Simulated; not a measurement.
# Zr, Zr36N defect cell: relaxing cell and atoms, single point and relaxing the atoms, part 3 of 4

Aim: for Zr, Zr36N defect cell, 6 runs in a chain (relaxing cell and atoms, single point and relaxing the atoms).

DFT LDA, scalar-relativistic, plane waves, PAW. Earlier steps stand in the parts before.

## 5. Relaxing the atoms

It takes the final geometry of step 3: N added.

input.yaml reads:

```yaml
crystal:
  lattice:
    - [9.4446351413, 0.0, 0.0]
    - [-4.7223175707, 8.1792939619, 0.0]
    - [0.0, 0.0, 10.1577927064]
  atoms:
    - { symbol: Zr, position: [0.1111111111, 0.2222222222, 0.125] }
    - { symbol: Zr, position: [0.1111111111, 0.2222222222, 0.625] }
    - { symbol: Zr, position: [0.1111111111, 0.5555555556, 0.125] }
    - { symbol: Zr, position: [0.1111111111, 0.5555555556, 0.625] }
    - { symbol: Zr, position: [0.1111111111, 0.8888888889, 0.125] }
    - { symbol: Zr, position: [0.1111111111, 0.8888888889, 0.625] }
    - { symbol: Zr, position: [0.4444444444, 0.2222222222, 0.125] }
    - { symbol: Zr, position: [0.4444444444, 0.2222222222, 0.625] }
    - { symbol: Zr, position: [0.4444444444, 0.5555555556, 0.125] }
    - { symbol: Zr, position: [0.4444444444, 0.5555555556, 0.625] }
    - { symbol: Zr, position: [0.4444444444, 0.8888888889, 0.125] }
    - { symbol: Zr, position: [0.4444444444, 0.8888888889, 0.625] }
    - { symbol: Zr, position: [0.7777777778, 0.2222222222, 0.125] }
    - { symbol: Zr, position: [0.7777777778, 0.2222222222, 0.625] }
    - { symbol: Zr, position: [0.7777777778, 0.5555555556, 0.125] }
    - { symbol: Zr, position: [0.7777777778, 0.5555555556, 0.625] }
    - { symbol: Zr, position: [0.7777777778, 0.8888888889, 0.125] }
    - { symbol: Zr, position: [0.7777777778, 0.8888888889, 0.625] }
    - { symbol: Zr, position: [0.2222222222, 0.1111111111, 0.375] }
    - { symbol: Zr, position: [0.2222222222, 0.1111111111, 0.875] }
    - { symbol: Zr, position: [0.2222222222, 0.4444444444, 0.375] }
    - { symbol: Zr, position: [0.2222222222, 0.4444444444, 0.875] }
    - { symbol: Zr, position: [0.2222222222, 0.7777777778, 0.375] }
    - { symbol: Zr, position: [0.2222222222, 0.7777777778, 0.875] }
    - { symbol: Zr, position: [0.5555555556, 0.1111111111, 0.375] }
    - { symbol: Zr, position: [0.5555555556, 0.1111111111, 0.875] }
    - { symbol: Zr, position: [0.5555555556, 0.4444444444, 0.375] }
    - { symbol: Zr, position: [0.5555555556, 0.4444444444, 0.875] }
    - { symbol: Zr, position: [0.5555555556, 0.7777777778, 0.375] }
    - { symbol: Zr, position: [0.5555555556, 0.7777777778, 0.875] }
    - { symbol: Zr, position: [0.8888888889, 0.1111111111, 0.375] }
    - { symbol: Zr, position: [0.8888888889, 0.1111111111, 0.875] }
    - { symbol: Zr, position: [0.8888888889, 0.4444444444, 0.375] }
    - { symbol: Zr, position: [0.8888888889, 0.4444444444, 0.875] }
    - { symbol: Zr, position: [0.8888888889, 0.7777777778, 0.375] }
    - { symbol: Zr, position: [0.8888888889, 0.7777777778, 0.875] }
    - { symbol: "N", position: [0.0, 0.0, 0.375] }
scf:
  occupations: { method: methfessel_paxton, width: 0.1 }
output:
  forces: true
  stress: false
  eigenvalues: true
hamiltonian:
  xc: lda
kpoints:
  mp_grid: { grid: [4, 4, 4] }
relax:
  f_tol: 0.02
  adjacent_minimum: "off"
  escape_saddle: false
```

Started as:

```
$ dft run input.yaml --threads 8 --pin off --max-ram 24576MiB --backend cpu --events-out ev --progress --plain --runs-dir out
```

The log of the run, shortened:

```text
Warning: RAYON_NUM_THREADS=8 ignored (pool sized by the plan → 8); use --threads N
[...]
Pseudopotentials: kind: paw
Pseudopotential: Zr, paw, valence charge 12, recommended cutoff 420 eV (normal), Zr.paw
Pseudopotential: N, paw, valence charge 5, recommended cutoff 420 eV (normal), N.paw
Functional definition: SPW92
[...]
Crystal: 37 atoms, lattice volume = 784.694 Å³
Basis set: ecut = 420 eV, 15309 PW (Γ)
[...]
    - { symbol: Zr, position: [0.8907025870533076, 0.10929741294669228, 0.8750000000000001] }
    - { symbol: Zr, position: [0.8863011614987002, 0.4431505807493501, 0.37500000000000006] }
    - { symbol: Zr, position: [0.8908783038260105, 0.4454391519130052, 0.8750000000000001] }
    - { symbol: Zr, position: [0.8791245903909848, 0.7582491807819696, 0.37500000000000006] }
    - { symbol: Zr, position: [0.8907025870533077, 0.7814051741066155, 0.8750000000000001] }
    - { symbol: N, position: [4.16142300003868e-20, -7.881618562863552e-20, 0.37500000000000006] }
```

It took 1.9 min on 8 threads of Intel Xeon 6975P-C (Granite Rapids), shared host; peak memory 7.4 GiB.

The steps of the relaxation:

```csv
step,energy from step 1 (eV/cell),largest force component (eV/Å)
1,0.0000,5.0803
2,-0.9094,0.9098
3,-1.1559,0.1641
4,-1.1612,0.0621
5,-1.1625,0.0077
```

Step 1 is the start.

## 6. Relaxing the atoms

It takes the final geometry of step 3: N added.

Changes to input.yaml since step 5:

```diff
@@ -42,3 +42,3 @@
     - { symbol: Zr, position: [0.8888888889, 0.7777777778, 0.875] }
-    - { symbol: "N", position: [0.0, 0.0, 0.375] }
+    - { symbol: "N", position: [0.1666666667, 0.0, 0.25] }
 scf:
```

Started as:

```
$ dft run input.yaml --threads 8 --pin off --max-ram 24576MiB --backend cpu --events-out ev --progress --plain --runs-dir out
```

The log of the run:

```text
Warning: RAYON_NUM_THREADS=8 ignored (pool sized by the plan → 8); use --threads N
[... 7 set-up lines as earlier in the session ...]
Crystal: 37 atoms, lattice volume = 784.694 Å³
Basis set: ecut = 420 eV, 15309 PW (Γ)
Bands: 263, of which v1, the nominal top of the filled ones, is band 219 counted from 1 (218 counted from 0)
Symmetry: 4 space group operations
Space group: C2/m (ITA 12), of the structure as read, at distance tolerance 9.2e-5 Å
k-points: 24 of 64
[... 10 set-up lines as earlier in the session ...]
SCF iter   1: F=—  HF=-147156.771924 eV  |F-HF|=—  |Δ(HF+E_count)|=         —  Δρ=1.12e-2  dr2=4.69e0  ethr=1.77e-3  ⟨swp⟩=6.3  Hψ=24729  notcnv=0
preconditioner: auto → Kerker (q_TF=auto, 2.475 Å⁻¹)  [metal: Δε(μ)=0.001 eV  Ē_g=2.900 eV  σ=0.100 eV  W_gap=0.01  n_scr=212 (ndim 8)  ℏωp=16.2 eV  f_vac=0.000  D(μ)=40.99/eV (n_scr^D=392)]
SCF iter   2: F=—  HF=-147156.400281 eV  |F-HF|=—  |Δ(HF+E_count)|=   3.72e-1  S|Δr|=    0.00e0  Δρ=4.82e-3  dr2=4.50e-1  ethr=1.07e-3  ⟨swp⟩=2.0  Hψ=8478  notcnv=0  defer=64
SCF iter   3: F=—  HF=-147156.347910 eV  |F-HF|=—  |Δ(HF+E_count)|=   5.24e-2  S|Δr|=    0.00e0  Δρ=1.67e-3  dr2=3.51e-2  ethr=1.03e-4  ⟨swp⟩=2.0  Hψ=7661  notcnv=0  defer=87
SCF iter   4: F=—  HF=-147156.343638 eV  |F-HF|=—  |Δ(HF+E_count)|=   4.27e-3  S|Δr|=    0.00e0  Δρ=4.83e-4  dr2=3.02e-3  ethr=8.03e-6  ⟨swp⟩=2.0  Hψ=10483  notcnv=0  defer=350
SCF iter   5: F=—  HF=-147156.344524 eV  |F-HF|=—  |Δ(HF+E_count)|=   8.86e-4  S|Δr|=    0.00e0  Δρ=1.23e-4  dr2=1.95e-4  ethr=6.90e-7  ⟨swp⟩=2.1  Hψ=10313  notcnv=0  defer=350
SCF iter   6: F=—  HF=-147156.344494 eV  |F-HF|=—  |Δ(HF+E_count)|=   2.97e-5  S|Δr|=    0.00e0  Δρ=4.76e-5  dr2=8.27e-5  ethr=4.46e-8  ⟨swp⟩=2.2  Hψ=7977  notcnv=0  defer=350
SCF iter   7: F=-147156.344486 eV  HF=-147156.344487 eV  |F-HF|=7.38e-7  |Δ(HF+E_count)|=   7.22e-6  S|Δr|=    0.00e0  Δρ=1.18e-5  dr2=1.43e-6  ethr=2.29e-9  ⟨swp⟩=11.3  Hψ=25819  notcnv=0
the search or the solves at the SCF's close seem to have found levels that the self-consistency loop had missed (the run counts 1). By its estimate they hold under 1e-12 electrons; where the run keeps them, the occupations were computed again with them
SCF 1 converged in 7 iterations: F = -147156.344486 eV  dr2 = 1.43e-6
relax step   1: F+E_penalty+E_count = -147156.34448581 eV  Δ(F+E_penalty+E_count) = +0.000e0 eV  max|allowed force component| = 1.704e1 eV/Å  Δτ_max = 0.0000 Å  (7 SCF iters, dr2 threshold 1.00e-5 eV, accepted)
[... from here on, the SCF cycles and remarks between the steps are left out ...]
relax step   2: F+E_penalty+E_count = -147161.48396996 eV  Δ(F+E_penalty+E_count) = -5.139e0 eV  max|allowed force component| = 6.127e0 eV/Å  Δτ_max = 0.1946 Å  (6 SCF iters, dr2 threshold 1.00e-4 eV, accepted)
relax step   3: F+E_penalty+E_count = -147163.75404469 eV  Δ(F+E_penalty+E_count) = -2.270e0 eV  max|allowed force component| = 1.476e0 eV/Å  Δτ_max = 0.1920 Å  (6 SCF iters, dr2 threshold 1.00e-4 eV, accepted)
relax step   4: F+E_penalty+E_count = -147164.69704943 eV  Δ(F+E_penalty+E_count) = -9.430e-1 eV  max|allowed force component| = 6.832e-1 eV/Å  Δτ_max = 0.2000 Å  (6 SCF iters, dr2 threshold 1.00e-4 eV, accepted)
relax step   5: F+E_penalty+E_count = -147165.08603427 eV  Δ(F+E_penalty+E_count) = -3.890e-1 eV  max|allowed force component| = 3.448e-1 eV/Å  Δτ_max = 0.1949 Å  (6 SCF iters, dr2 threshold 2.92e-5 eV, accepted)
relax step   6: F+E_penalty+E_count = -147165.06746132 eV  Δ(F+E_penalty+E_count) = +1.857e-2 eV  max|allowed force component| = 1.745e-1 eV/Å  Δτ_max = 0.2000 Å  (6 SCF iters, dr2 threshold 2.55e-5 eV, rejected (line search))
relax step   7: F+E_penalty+E_count = -147165.17271686 eV  Δ(F+E_penalty+E_count) = -8.668e-2 eV  max|allowed force component| = 7.142e-2 eV/Å  Δτ_max = 0.0974 Å  (8 SCF iters, accepted)
relax step   8: F+E_penalty+E_count = -147165.13493618 eV  Δ(F+E_penalty+E_count) = +3.778e-2 eV  max|allowed force component| = 1.689e-1 eV/Å  Δτ_max = 0.0673 Å  (8 SCF iters, rejected (line search))
relax step   9: F+E_penalty+E_count = -147165.17910057 eV  Δ(F+E_penalty+E_count) = -6.384e-3 eV  max|allowed force component| = 2.809e-2 eV/Å  Δτ_max = 0.0185 Å  (8 SCF iters, accepted)
relax step  10: F+E_penalty+E_count = -147165.17978617 eV  Δ(F+E_penalty+E_count) = -6.856e-4 eV  max|allowed force component| = 1.593e-2 eV/Å  Δτ_max = 0.0105 Å  (6 SCF iters, accepted)
SCF converged after 6 iterations
Stability not checked: this state was not tested for a lower state beside it, because cold or Methfessel-Paxton smearing, or corrected tetrahedra, fill the levels in a way that the test cannot read (fill_not_monotonic; see scf.lower_state_search)
Free energy (F): -147165.179786 eV
Harris-Foulkes:  -147165.179786 eV  (|F-HF|=3.23e-8)
Internal energy: -147165.191702 eV  (E = F + TS)
E sigma→0 (E₀):  -147165.182765 eV
Entropy (-TS):   0.011916 eV (0.322 meV/atom)
Fermi energy:    14.771443 eV
--- Per-component energies (eV) ---
  E_band       = -3012.601860
  E_kinetic    = 12196.876579
  E_local      = -21980.751081  (includes V_loc(G=0)·N_el)
  E_nonlocal   = 3113.506467
  E_hartree    = 6832.329712
  E_xc         = -5853.466397
  E_vxc        = -6960.422112  (∫ρ·V_xc dr)
  E_paw        = -102701.118395  (= ΣΔE_a)
  E_vpaw       = -3046.472024  (= ΣTr[D̂ρ^β])
  E_aug_tail   = 0.000920  (compensation charges beyond the density's cutoff)
  E_ewald      = -38785.983984
  E_core_change = 13.414477  (= ΣΔE_core)
  E_smearing   = 0.011916  (= −TS)
  E_closure    = -0.000000  (closes the sum)
  Σ components = -147165.179786   (vs F -147165.179786, Δ=0.00e0)
--- Forces (eV/Å), atoms counted from 1 ---
  atom   1  Zr     0.00587729     0.00668406    -0.00287187
  atom   2  Zr    -0.00141430    -0.00666750    -0.00392278
  atom   3  Zr    -0.00009372    -0.00998990     0.00287871
  atom   4  Zr     0.00028772     0.00013414    -0.00033670
  atom   5  Zr     0.00000000    -0.00534937     0.00148859
  atom   6  Zr     0.00000000    -0.00126323     0.00868858
  atom   7  Zr    -0.00587729     0.00668406    -0.00287187
  atom   8  Zr     0.00141430    -0.00666750    -0.00392278
  atom   9  Zr    -0.00000000     0.00369043     0.00137901
  atom  10  Zr     0.00000000    -0.00038125     0.00078759
  atom  11  Zr    -0.00374786    -0.00312972     0.00059712
  atom  12  Zr     0.00397423     0.00079856    -0.01060144
  atom  13  Zr     0.00000000    -0.00108462    -0.00576700
  atom  14  Zr    -0.00000000     0.01281372     0.01592782
  atom  15  Zr     0.00009372    -0.00998990     0.00287871
  atom  16  Zr    -0.00028772     0.00013414    -0.00033670
  atom  17  Zr     0.00374786    -0.00312972     0.00059712
  atom  18  Zr    -0.00397423     0.00079856    -0.01060144
  atom  19  Zr    -0.00000000     0.00534937    -0.00148859
  atom  20  Zr    -0.00000000     0.00126323    -0.00868858
  atom  21  Zr     0.00009372     0.00998990    -0.00287871
  atom  22  Zr    -0.00028772    -0.00013414     0.00033670
  atom  23  Zr    -0.00587729    -0.00668406     0.00287187
  atom  24  Zr     0.00141430     0.00666750     0.00392278
  atom  25  Zr    -0.00374786     0.00312972    -0.00059712
  atom  26  Zr     0.00397423    -0.00079856     0.01060144
  atom  27  Zr    -0.00009372     0.00998990    -0.00287871
  atom  28  Zr     0.00028772    -0.00013414     0.00033670
  atom  29  Zr    -0.00000000     0.00108462     0.00576700
  atom  30  Zr     0.00000000    -0.01281372    -0.01592782
  atom  31  Zr     0.00374786     0.00312972    -0.00059712
  atom  32  Zr    -0.00397423    -0.00079856     0.01060144
  atom  33  Zr     0.00000000    -0.00369043    -0.00137901
  atom  34  Zr    -0.00000000     0.00038125    -0.00078759
  atom  35  Zr     0.00587729    -0.00668406     0.00287187
  atom  36  Zr    -0.00141430     0.00666750     0.00392278
  atom  37  N      0.00000000     0.00000000     0.00000000
  max |Σ_I F_I| component: 6.94e-18 eV/Å
--- Band table (eV; the first three rows and the last of 24) ---
  k-point 0: bands = ["-33.6905", "-33.6283", "-33.6191", "-33.5988", "-33.5755", "-33.5658", "-33.5623", "-33.5493", "-33.5348", "-33.5300", "-33.5300", "-33.5141", "-33.5141", "-33.4949", "-33.4910", "-33.4812", "-33.4663", "-33.4638", "-33.4594", "-33.4269", "-33.4246", "-33.4160", "-33.4152", "-33.4052", "-33.4008", "-33.3968", "-33.3827", "-33.3706", "-33.3616", "-33.3591", "-33.3413", "-33.3370", "-33.3260", "-33.3252", "-33.2997", "-33.2983", "-12.4279", "-12.3249", "-12.2144", "-12.1944", "-12.1893", "-12.1878", "-12.1637", "-12.1633", "-12.1561", "-12.1439", "-12.1430", "-12.1054", "-12.0881", "-12.0865", "-12.0807", "-12.0571", "-12.0547", "-12.0434", "-12.0267", "-12.0258", "-12.0097", "-11.9985", "-11.9935", "-11.9883", "-11.9811", "-11.9666", "-11.9611", "-11.9527", "-11.9460", "-11.9239", "-11.9226", "-11.8806", "-11.8715", "-11.8623", "-11.8604", "-11.8403", "-11.8344", "-11.8147", "-11.8119", "-11.8023", "-11.7816", "-11.7718", "-11.7664", "-11.7643", "-11.7454", "-11.7178", "-11.7048", "-11.6944", "-11.6822", "-11.6403", "-11.6326", "-11.5805", "-11.5516", "-11.5457", "-11.5247", "-11.5186", "-11.5072", "-11.4985", "-11.4863", "-11.4863", "-11.4682", "-11.4653", "-11.4588", "-11.4527", "-11.4490", "-11.4369", "-11.4235", "-11.4217", "-11.4161", "-11.3850", "-11.3756", "-11.3700", "-11.3680", "-11.3629", "-11.3624", "-11.3436", "-11.3365", "-11.3211", "-11.3124", "-11.3066", "-11.3004", "-11.2823", "-11.2763", "-11.2515", "-11.2502", "-11.2465", "-11.2416", "-11.2383", "-11.2370", "-11.2200", "-11.2036", "-11.1995", "-11.1910", "-11.1871", "-11.1779", "-11.1746", "-11.1690", "-11.1499", "-11.1488", "-11.1459", "-11.1410", "-11.1401", "-11.1352", "-11.1181", "-11.0917", "-11.0538", "-11.0289", "-10.9867", "0.5279", "9.2863", "9.5802", "9.7493", "9.7754", "11.0129", "11.0956", "11.5444", "11.6374", "11.6748", "11.6820", "11.7152", "11.7695", "11.8913", "11.9590", "12.0012", "12.0344", "12.0364", "12.0475", "12.1681", "12.1769", "12.1978", "12.2141", "12.2853", "12.3600", "12.3721", "12.5186", "12.5388", "12.6719", "12.6743", "12.7279", "12.7646", "12.8719", "12.9766", "12.9965", "13.0062", "13.0903", "13.2236", "13.2378", "13.2561", "13.3903", "13.4044", "13.4622", "13.4629", "13.4695", "13.4766", "13.5702", "13.5804", "13.6280", "13.6707", "13.6888", "13.6994", "13.7165", "13.8415", "13.8599", "13.8617", "13.8638", "13.8711", "13.9078", "13.9556", "13.9646", "14.0357", "14.1075", "14.1846", "14.1925", "14.3207", "14.4954", "14.4992", "14.5842", "14.5922", "14.6329", "14.6815", "14.7282", "14.7923", "14.8872", "14.9180", "15.0101", "15.0179", "15.1303", "15.1393", "15.1823", "15.2020", "15.3212", "15.3723", "15.3945", "15.4185", "15.4397", "15.4938", "15.5342", "15.5383", "15.5560", "15.5929", "15.6222", "15.6425", "15.6743", "15.7192", "15.7193", "15.7761", "15.7978", "15.9065", "15.9127", "15.9136", "15.9244", "15.9331", "15.9716", "16.1198", "16.1564", "16.1655", "16.1717", "16.1772", "16.1813", "16.2213", "16.3123", "16.3285", "16.4550", "16.4579", "16.4914", "16.5174", "16.6822"]
[... 3 lines left out ...]
--- Relaxed structure (10 steps of the walk, 8 accepted, 0 SCFs on fresh bases) ---
  F+E_penalty+E_count = -147165.17978617 eV   max|allowed force component| = 1.593e-2 eV/Å
  atoms:
    - { symbol: Zr, position: [0.08699187856719333, 0.16015463121513146, 0.14840627659991706] }
    - { symbol: Zr, position: [0.09589582309292219, 0.23239795571987423, 0.6381399013935508] }
    - { symbol: Zr, position: [0.10792393419972554, 0.527582032260571, 0.12250356007047788] }
    - { symbol: Zr, position: [0.12295566498828589, 0.5732915138617127, 0.6136749535682147] }
    - { symbol: Zr, position: [0.0846048122730062, 0.8358762912126793, 0.08390255067322713] }
    - { symbol: Zr, position: [0.11001419498393089, 0.8866950566345286, 0.6266250761083033] }
    - { symbol: Zr, position: [0.4064960859812714, 0.1601546312151315, 0.14840627659991706] }
    - { symbol: Zr, position: [0.46983546596028536, 0.23239795571987418, 0.6381399013935508] }
    - { symbol: Zr, position: [0.42129773156216577, 0.5092621297909983, 0.13265734974142163] }
    - { symbol: Zr, position: [0.43586974794207034, 0.5384061625508073, 0.6315271249249144] }
    - { symbol: Zr, position: [0.4456759463848842, 0.8604192769156295, 0.12233358827237122] }
    - { symbol: Zr, position: [0.44947108860177637, 0.897487699603093, 0.6187723335279172] }
    - { symbol: Zr, position: [0.7735312056531244, 0.21372907797291546, 0.11820915482810786] }
    - { symbol: Zr, position: [0.7858203726883369, 0.2383074120433409, 0.6283618370883436] }
    - { symbol: Zr, position: [0.7529914313941786, 0.5275820322605709, 0.12250356007047788] }
    - { symbol: Zr, position: [0.7836691822067599, 0.5732915138617127, 0.6136749535682147] }
    - { symbol: Zr, position: [0.7480766638640786, 0.8604192769156296, 0.12233358827237122] }
    - { symbol: Zr, position: [0.7813499443346498, 0.897487699603093, 0.6187723335279172] }
    - { symbol: Zr, position: [0.24872852106032708, 0.16412370878732077, 0.41609744932677284] }
    - { symbol: Zr, position: [0.22331913834940234, 0.11330494336547128, 0.873374923891697] }
    - { symbol: Zr, position: [0.2254093991336078, 0.4724179677394291, 0.37749643992952214] }
    - { symbol: Zr, position: [0.21037766834504737, 0.4267084861382873, 0.8863250464317854] }
    - { symbol: Zr, position: [0.24634145476613997, 0.8398453687848687, 0.3515937234000829] }
    - { symbol: Zr, position: [0.23743751024041104, 0.7676020442801258, 0.8618600986064491] }
    - { symbol: Zr, position: [0.5852566694692548, 0.13958072308437036, 0.3776664117276288] }
    - { symbol: Zr, position: [0.5519833889986836, 0.10251230039690697, 0.8812276664720831] }
    - { symbol: Zr, position: [0.5803419019391545, 0.472417967739429, 0.37749643992952214] }
    - { symbol: Zr, position: [0.5496641511265731, 0.4267084861382873, 0.8863250464317854] }
    - { symbol: Zr, position: [0.5598021276802089, 0.7862709220270848, 0.3817908451718921] }
    - { symbol: Zr, position: [0.5475129606449961, 0.7616925879566593, 0.8716381629116564] }
    - { symbol: Zr, position: [0.8876573869484492, 0.13958072308437036, 0.3776664117276288] }
    - { symbol: Zr, position: [0.8838622447315571, 0.10251230039690694, 0.8812276664720831] }
    - { symbol: Zr, position: [0.9120356017711675, 0.4907378702090018, 0.3673426502585783] }
    - { symbol: Zr, position: [0.8974635853912631, 0.4615938374491928, 0.8684728750750856] }
    - { symbol: Zr, position: [0.9268372473520619, 0.8398453687848686, 0.3515937234000829] }
    - { symbol: Zr, position: [0.863497867373048, 0.767602044280126, 0.8618600986064491] }
    - { symbol: N, position: [0.16666666666666669, 1.0661680382249408e-18, 0.25] }
```

Wall time 7 min (8 threads of Intel Xeon 6975P-C (Granite Rapids), shared host); peak memory 9.7 GiB.

Step by step:

```csv
step,E - E(step 1) (eV/cell),largest force component (eV/Å)
1,0.0000,17.0424
2,-5.1395,6.1269
3,-7.4096,1.4760
4,-8.3526,0.6832
5,-8.7415,0.3448
6,-8.7230,0.1745
7,-8.8282,0.0714
8,-8.7905,0.1689
9,-8.8346,0.0281
10,-8.8353,0.0159
```

Step 1 is the start. Steps 6, 8 were tried and not accepted.

(Part 3 of 4 ends here.)
